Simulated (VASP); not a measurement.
# EuO (Fm-3m) in VASP: single point with PBE

Aim: the single point of EuO with PBE.

All numbers are computed with VASP 6.6.1; they aren't measurements. Logs are shortened: lines on timing, memory, paths and dates and some standing lists are left out, and cuts for length are marked.

**Measured values to compare with.**

From a printed reference work, monograph, for a bulk crystal of EuO at 300 K: band gap 1.115 eV (optical).

The results are compared with them further down.

**1. Starting point**

The structure is cubic, space group Fm-3m (No. 225). Conventional cell: a = 5.144 Å, b = 5.144 Å, c = 5.144 Å, α = 90.00°, β = 90.00°, γ = 90.00°. Around Eu (site symmetry m-3m) lie 6 O at 2.57 Å. O (site symmetry m-3m) is surrounded by 6 Eu at 2.57 Å.

**2. Single point, PBE, collinear spin, typed start**

The input, INCAR:

```
PREC = Accurate
ENCUT = 520
EDIFF = 1E-6
ISMEAR = -1
SIGMA = 0.02
LREAL = False
LASPH = True
NELM = 150
ALGO = Normal
ISIF = 2
LWAVE = False
LCHARG = True
ISPIN = 2
MAGMOM = 7 0
LORBIT = 11
LMAXMIX = 6
GGA = PE
LELF = True
LVHAR = True
NBANDS = 22
```

The input, KPOINTS:

```
regular mesh
0
Gamma
  10 10 10
```

The input, POSCAR:

```
EuO
1.0
    0.0000000000      2.5719500000      2.5719500000
    2.5719500000      0.0000000000      2.5719500000
    2.5719500000      2.5719500000      0.0000000000
Eu O
1 1
Direct
    0.0000000000      0.0000000000      0.0000000000
    0.5000000000      0.5000000000      0.5000000000
```

Potentials or basis: VASP PAW PBE potentials, release 64 (Eu, O).

The run is started by

```bash
$ cat potpaw_PBE.64/Eu/POTCAR potpaw_PBE.64/O/POTCAR > POTCAR
$ mpirun -np 1 vasp_std > vasp.out
```

OUTCAR:

```text
PREC = Accurate
   ENCUT = 520
   EDIFF = 1E-6
   ISMEAR = -1
   LREAL = False
   LASPH = True
   NELM = 150
   ISIF = 2
   ISPIN = 2
   LORBIT = 11
   GGA = PE

 ion  position               nearest neighbor table
   1  0.000  0.000  0.000-   2 2.57   2 2.57   2 2.57   2 2.57   2 2.57   2 2.57
   2  0.500  0.500  0.500-   1 2.57   1 2.57   1 2.57   1 2.57   1 2.57   1 2.57

  LATTYP: Found a face centered cubic cell.
 ALAT       =     5.1439000000

  Lattice vectors:

 A1 = (   0.0000000000,   2.5719500000,   2.5719500000)
 A2 = (   2.5719500000,   0.0000000000,   2.5719500000)
 A3 = (   2.5719500000,   2.5719500000,   0.0000000000)

Analysis of symmetry for initial positions (statically):
=====================================================================
 Subroutine PRICEL returns:
 Original cell was already a primitive cell.

 Routine SETGRP: Setting up the symmetry group for a
 face centered cubic supercell.

 Subroutine GETGRP returns: Found 48 space group operations
 (whereof 48 operations were pure point group operations)
 out of a pool of 48 trial point group operations.

The static configuration has the point symmetry O_h .

Analysis of symmetry for dynamics (positions and initial velocities):
=====================================================================
 Subroutine PRICEL returns:
 Original cell was already a primitive cell.

 Routine SETGRP: Setting up the symmetry group for a
 face centered cubic supercell.

 Subroutine GETGRP returns: Found 48 space group operations
 (whereof 48 operations were pure point group operations)
 out of a pool of 48 trial point group operations.

The dynamic configuration has the point symmetry O_h .

Analysis of structural, dynamic, and magnetic symmetry:
=====================================================================
 Subroutine PRICEL returns:
 Original cell was already a primitive cell.

 Routine SETGRP: Setting up the symmetry group for a
 face centered cubic supercell.

 Subroutine GETGRP returns: Found 48 space group operations
 (whereof 48 operations were pure point group operations)
 out of a pool of 48 trial point group operations.

The overall configuration has the point symmetry O_h .

 Subroutine INISYM returns: Found 48 space group operations
 (whereof 48 operations are pure point group operations),
 and found     1 'primitive' translations

----------------------------------------------------------------------------------------

                                     Primitive cell

  volume of cell :      34.0265

  direct lattice vectors                    reciprocal lattice vectors
     0.000000000  2.571950000  2.571950000    -0.194405023  0.194405023  0.194405023
     2.571950000  0.000000000  2.571950000     0.194405023 -0.194405023  0.194405023
     2.571950000  2.571950000  0.000000000     0.194405023  0.194405023 -0.194405023

  length of vectors
     3.637286572  3.637286572  3.637286572     0.336719378  0.336719378  0.336719378

  position of ions in fractional coordinates (direct lattice)
     0.000000000  0.000000000  0.000000000
     0.500000000  0.500000000  0.500000000

  ion indices of the primitive-cell ions
   primitive index   ion index
                 1           1
                 2           2

----------------------------------------------------------------------------------------

 KPOINTS: regular mesh

Automatic generation of k-mesh.
 Grid dimensions read from file:
 generate k-points for:   10   10   10

 Generating k-lattice:

  Cartesian coordinates                     Fractional coordinates (reciprocal lattice)
    -0.019440502  0.019440502  0.019440502     0.100000000  0.000000000  0.000000000
     0.019440502 -0.019440502  0.019440502     0.000000000  0.100000000  0.000000000
     0.019440502  0.019440502 -0.019440502     0.000000000  0.000000000  0.100000000

  Length of vectors
     0.033671938  0.033671938  0.033671938

  Shift w.r.t. Gamma in fractional coordinates (k-lattice)
     0.000000000  0.000000000  0.000000000

 Subroutine IBZKPT returns following result:
 ===========================================

 Found     47 irreducible k-points:

 Following reciprocal coordinates:
            Coordinates               Weight
  0.000000  0.000000  0.000000      1.000000
  0.100000  0.000000  0.000000      8.000000
  0.200000  0.000000  0.000000      8.000000
  0.300000  0.000000  0.000000      8.000000
  0.400000  0.000000  0.000000      8.000000
  0.500000  0.000000  0.000000      4.000000
[... 16 lines left out ...]
  0.300000  0.300000  0.000000      6.000000
  0.400000  0.300000  0.000000     24.000000
 [... further k-points ...]
   k-points           NKPTS =     47   k-points in BZ     NKDIM =     47   number of bands    NBANDS=     22
   number of dos      NEDOS =    301   number of ions     NIONS =      2
   total plane-waves  NPLWV =  21952
   dimension x,y,z NGX =    28 NGY =   28 NGZ =   28
   dimension x,y,z NGXF=    56 NGYF=   56 NGZF=   56
   ions per type =               1   1
   NGX,Y,Z   is equivalent  to a cutoff of  12.80, 12.80, 12.80 a.u.
   NGXF,Y,Z  is equivalent  to a cutoff of  25.60, 25.60, 25.60 a.u.
 SYSTEM =  unknown system
   PREC   = accura    normal or accurate (medium, high low for compatibility)
   ISTART =      0    job   : 0-new  1-cont  2-samecut
   ICHARG =      2    charge: 1-file 2-atom 10-const
   ISPIN  =      2    spin polarized calculation?
   LNONCOLLINEAR =      F non collinear calculations
   LSORBIT =      F    spin-orbit coupling
   LASPH  =      T    aspherical Exc in radial PAW
   ENCUT  =  520.0 eV  38.22 Ry    6.18 a.u.   6.76  6.76  6.76*2*pi/ulx,y,z
   NELM   =    150;   NELMIN=  2; NELMDL= -5     # of ELM steps
   EDIFF  = 0.1E-05   stopping-criterion for ELM
   LREAL  =      F    real-space projection
   EDIFFG = 0.1E-04   stopping-criterion for IOM
   NSW    =      0    number of steps for IOM
   IBRION =     -1    ionic relax: 0-MD 1-quasi-New 2-CG
   NFREE  =      0    steps in history (QN), initial steepest desc. (CG)
   ISIF   =      2    stress and relaxation
   ISYM   =      2    0-nonsym 1-usesym 2-fastsym
   POTIM  = 0.5000    time-step for ionic-motion
   TEBEG  =    0.0;   TEEND  =   0.0 temperature during run
   PSTRESS=    0.0 pullay stress
   NELECT =      23.0000    total number of electrons
   NUPDOWN=      -1.0000    fix difference up-down
   EMIN   =  10.00;   EMAX   =-10.00  energy-range for DOS
   EFERMI =   0.00;   METHOD = LEGACY
   ISMEAR =    -1;   SIGMA  =   0.02  broadening in eV -4-tet -1-fermi 0-gaus
   EFERMI_NEDOS =   21; number of points for ismear=-14 and -15
   IALGO  =     38    algorithm
   IMIX   =      4    mixing-type and parameters
     AMIX     =   0.40;   BMIX     =  1.00
     AMIX_MAG =   1.60;   BMIX_MAG =  1.00
  volume/ion in A,a.u.               =      17.01       114.81
  Fermi-wavevector in a.u.,A,eV,Ry     =   1.436740  2.715045 28.085452  2.064223
  Thomas-Fermi vector in A             =   2.555895
   LORBIT       =     11    0 simple, 1 ext, 2 COOP (PROOUT), +10 PAW based schemes
   GGA     = PE    functional components
   LHFCALC =     F    Hartree Fock is set to
   AEXX    =    0.0000 exact exchange contribution
   IVDW    =     0    specifies the selected vdW correction
   LEPSILON=     F    determine dielectric tensor
   LRPA    =     F    only Hartree local field effects (RPA)
 spin polarized calculation
  energy-cutoff  :      520.00
  volume of cell :       34.03
 maximum number of plane-waves:       941
   NGX = 13   NGY = 13   NGZ = 13

 number of electron      22.9999993 magnetization       6.9807953

 Free energy of the ion-electron system (eV)
  ---------------------------------------------------
  ext. energy  EPLUGINS =         0.00000000
  ---------------------------------------------------
  free energy    TOTEN  =       -22.01670663 eV

  energy without entropy =      -22.01518020  energy(sigma->0) =      -22.01594342

 E-fermi :   4.7092     XC(G=0): -10.8616

 val. band max:        4.7042486887   @ k =   0.1000   0.0000   0.0000
 cond. band min:       4.7192217766   @ k =   0.1000   0.1000   0.0000
 fundamental gap:      0.0149730879
 Fermi energy:         4.7091639433

 spin component 1

 k-point     1 :       0.0000    0.0000    0.0000
  band No.  band energies     occupation
      1     -36.8177      1.00000
      2     -15.2207      1.00000
      3     -15.2207      1.00000
      4     -15.2207      1.00000
      5     -14.0327      1.00000
      6       0.8342      1.00000
[... 14 lines left out ...]
     21       8.5524      0.00000
     22      13.7433      0.00000

 k-point     2 :       0.1000    0.0000    0.0000
  band No.  band energies     occupation
      1     -36.8089      1.00000
      2     -15.5179      1.00000
      3     -15.2293      1.00000
      4     -15.2293      1.00000
      5     -13.7580      1.00000
      6       0.5075      1.00000
[... 14 lines left out ...]
     21       8.8629      0.00000
     22      14.3288      0.00000

 k-point     3 :       0.2000    0.0000    0.0000
  band No.  band energies     occupation
      1     -36.7860      1.00000
      2     -16.0354      1.00000
      3     -15.2516      1.00000
      4     -15.2515      1.00000
      5     -13.3006      1.00000
      6      -0.1518      1.00000
[... 14 lines left out ...]
     21       9.6567      0.00000
     22      15.7781      0.00000
[... 476 lines left out ...]
 k-point    23 :       0.3000    0.3000    0.0000
  band No.  band energies     occupation
      1     -36.7383      1.00000
      2     -16.1789      1.00000
      3     -15.4463      1.00000
      4     -15.4463      1.00000
      5     -13.4076      1.00000
      6      -0.3355      1.00000
[... 14 lines left out ...]
     21      11.1080      0.00000
     22      18.3014      0.00000

 k-point    24 :       0.4000    0.3000    0.0000
  band No.  band energies     occupation
      1     -36.7202      1.00000
      2     -16.2490      1.00000
      3     -15.5262      1.00000
      4     -15.4809      1.00000
      5     -13.4640      1.00000
      6      -0.1104      1.00000
[... 14 lines left out ...]
     21      11.5860      0.00000
     22      16.1469      0.00000

 [... further k-points ...]

 spin component 2

 k-point     1 :       0.0000    0.0000    0.0000
  band No.  band energies     occupation
      1     -33.7621      1.00000
      2     -14.1171      1.00000
      3     -12.9167      1.00000
      4     -12.9167      1.00000
      5     -12.9167      1.00000
      6       0.9006      1.00000
[... 14 lines left out ...]
     21       9.6753      0.00000
     22      15.7083      0.00000

 k-point     2 :       0.1000    0.0000    0.0000
  band No.  band energies     occupation
      1     -33.7508      1.00000
      2     -14.3802      1.00000
      3     -12.9257      1.00000
      4     -12.9257      1.00000
      5     -12.6907      1.00000
      6       0.6284      1.00000
[... 14 lines left out ...]
     21      10.0410      0.00000
     22      16.2127      0.00000

 k-point     3 :       0.2000    0.0000    0.0000
  band No.  band energies     occupation
      1     -33.7212      1.00000
      2     -14.8623      1.00000
      3     -12.9492      1.00000
      4     -12.9492      1.00000
      5     -12.3067      1.00000
      6       0.0478      1.00000
[... 14 lines left out ...]
     21      10.8306      0.00000
     22      17.5325      0.00000
[... 476 lines left out ...]
 k-point    23 :       0.3000    0.3000    0.0000
  band No.  band energies     occupation
      1     -33.6599      1.00000
      2     -14.8909      1.00000
      3     -13.1931      1.00000
      4     -13.1931      1.00000
      5     -12.6049      1.00000
      6      -0.1453      1.00000
[... 14 lines left out ...]
     21      12.1526      0.00000
     22      19.7370      0.00000

 k-point    24 :       0.4000    0.3000    0.0000
  band No.  band energies     occupation
      1     -33.6366      1.00000
      2     -14.9011      1.00000
      3     -13.3146      1.00000
      4     -13.2341      1.00000
      5     -12.7341      1.00000
      6       0.1097      1.00000
[... 14 lines left out ...]
     21      12.8442      0.00000
     22      17.4980      0.00000

 [... further k-points ...]
[... 5 lines left out ...]
  --------------------------------------------------------------------------------------
  -------------------------------------------------------------------------------------
  Total       -0.9348787     -0.9348787     -0.9348787      0.0000000     -0.0000000     -0.0000000
  in kB      -44.0198229    -44.0198229    -44.0198229      0.0000000     -0.0000000     -0.0000000
  external PRESSURE =     -44.0198229 kB  Pullay stress =       0.0000000 kB

 VOLUME and BASIS-vectors are now :
 -----------------------------------------------------------------------------
  energy-cutoff  :      520.00
  volume of cell :       34.03
      direct lattice vectors                 reciprocal lattice vectors
     0.000000000  2.571950000  2.571950000    -0.194405023  0.194405023  0.194405023
     2.571950000  0.000000000  2.571950000     0.194405023 -0.194405023  0.194405023
     2.571950000  2.571950000  0.000000000     0.194405023  0.194405023 -0.194405023

 POSITION                                       TOTAL-FORCE (eV/Angst)
 -----------------------------------------------------------------------------------
      0.00000      0.00000      0.00000         0.000000     -0.000000      0.000000
      2.57195      2.57195      2.57195        -0.000000      0.000000     -0.000000
 -----------------------------------------------------------------------------------
    total drift:                                0.000000      0.000000      0.000000

  FREE ENERGIE OF THE ION-ELECTRON SYSTEM (eV)
  ---------------------------------------------------
  free  energy   TOTEN  =       -22.0167066255 eV

  energy  without entropy=      -22.0151802046  energy(sigma->0) =      -22.01594342

 total charge

# of ion       s       p       d       f       tot
--------------------------------------------------
    1        2.031   5.764   0.389   6.619  14.803
    2        1.555   3.391   0.000   0.000   4.946
--------------------------------------------------
tot          3.585   9.156   0.389   6.619  19.749

 magnetization (x)

# of ion       s       p       d       f       tot
--------------------------------------------------
    1       -0.012  -0.107   0.145   6.568   6.595
    2       -0.004  -0.094   0.000   0.000  -0.097
--------------------------------------------------
tot         -0.016  -0.200   0.145   6.568   6.497
```

Wall time 3.5 min (1 thread of AMD EPYC 7R13, shared host); peak memory 0.22 GiB.

Results:

```yaml
Free_energy: -22.0167 eV
Pressure: -4.4 GPa
Band_gap_on_the_k_mesh: none (metal or under the smearing width)
Net_moment: 6.98 μB per cell
Site_moments: Eu +6.59; O -0.10 μB
Valence_electrons_inside_the_program's_atomic_spheres: Eu 14.80; O 4.95
```

Levels at points of the mesh, in eV from the Fermi level:
Spin up:
| k point | band 11 | band 12 | band 13 | band 14 | band 15 | band 16 | band 17 | band 18 | band 19 | band 20 |
| --- | --- | --- | --- | --- | --- | --- | --- | --- | --- | --- |
| (0.00, 0.00, 0.00) | -0.24 | -0.24 | -0.24 | 0.06 | 0.06 | 0.06 | 1.61 | 1.61 | 1.61 | 3.84 |
| (0.50, 0.00, 0.00) | -0.48 | -0.27 | -0.27 | -0.27 | -0.23 | 2.21 | 4.32 | 4.32 | 4.69 | 7.59 |
| (0.50, 0.50, 0.00) | -0.39 | -0.36 | -0.36 | -0.29 | -0.04 | -0.04 | 3.37 | 5.70 | 6.54 | 6.55 |
Spin down:
| k point | band 5 | band 6 | band 7 | band 8 | band 9 | band 10 | band 11 | band 12 |
| --- | --- | --- | --- | --- | --- | --- | --- | --- |
| (0.00, 0.00, 0.00) | -17.63 | -3.81 | -3.81 | -3.81 | 0.66 | 2.73 | 2.73 | 2.73 |
| (0.50, 0.00, 0.00) | -16.42 | -5.79 | -4.87 | -4.87 | 3.04 | 3.69 | 4.15 | 4.15 |
| (0.50, 0.50, 0.00) | -18.04 | -3.85 | -3.76 | -3.76 | -0.23 | 4.17 | 4.27 | 4.34 |

Caveat: spin-orbit coupling is left out, which moves the levels of the heavy elements; a cell with one magnetic atom can't hold antiferromagnetic order, which such compounds often take; without U or exact exchange the f levels are misplaced, which can shift volumes. The state reached can hang on the start; a lower one may exist.

**3. How close it comes**

Step 2. Measured gap of EuO: 1.115 eV (optical; 300 K; a printed reference work, monograph). This calculation gives 0.00 eV (-1.11 eV). So large a miss can be the level of theory's own, or it may mean another phase, state or a wrong row. Spin-orbit coupling on Eu is left out. The value is that of PBE on a finite k mesh, which can miss the band edges, without temperature or zero-point motion. Semilocal functionals fall short of measured gaps as a rule. The run's magnetic order (collinear spin, typed start) needn't be the measured crystal's.
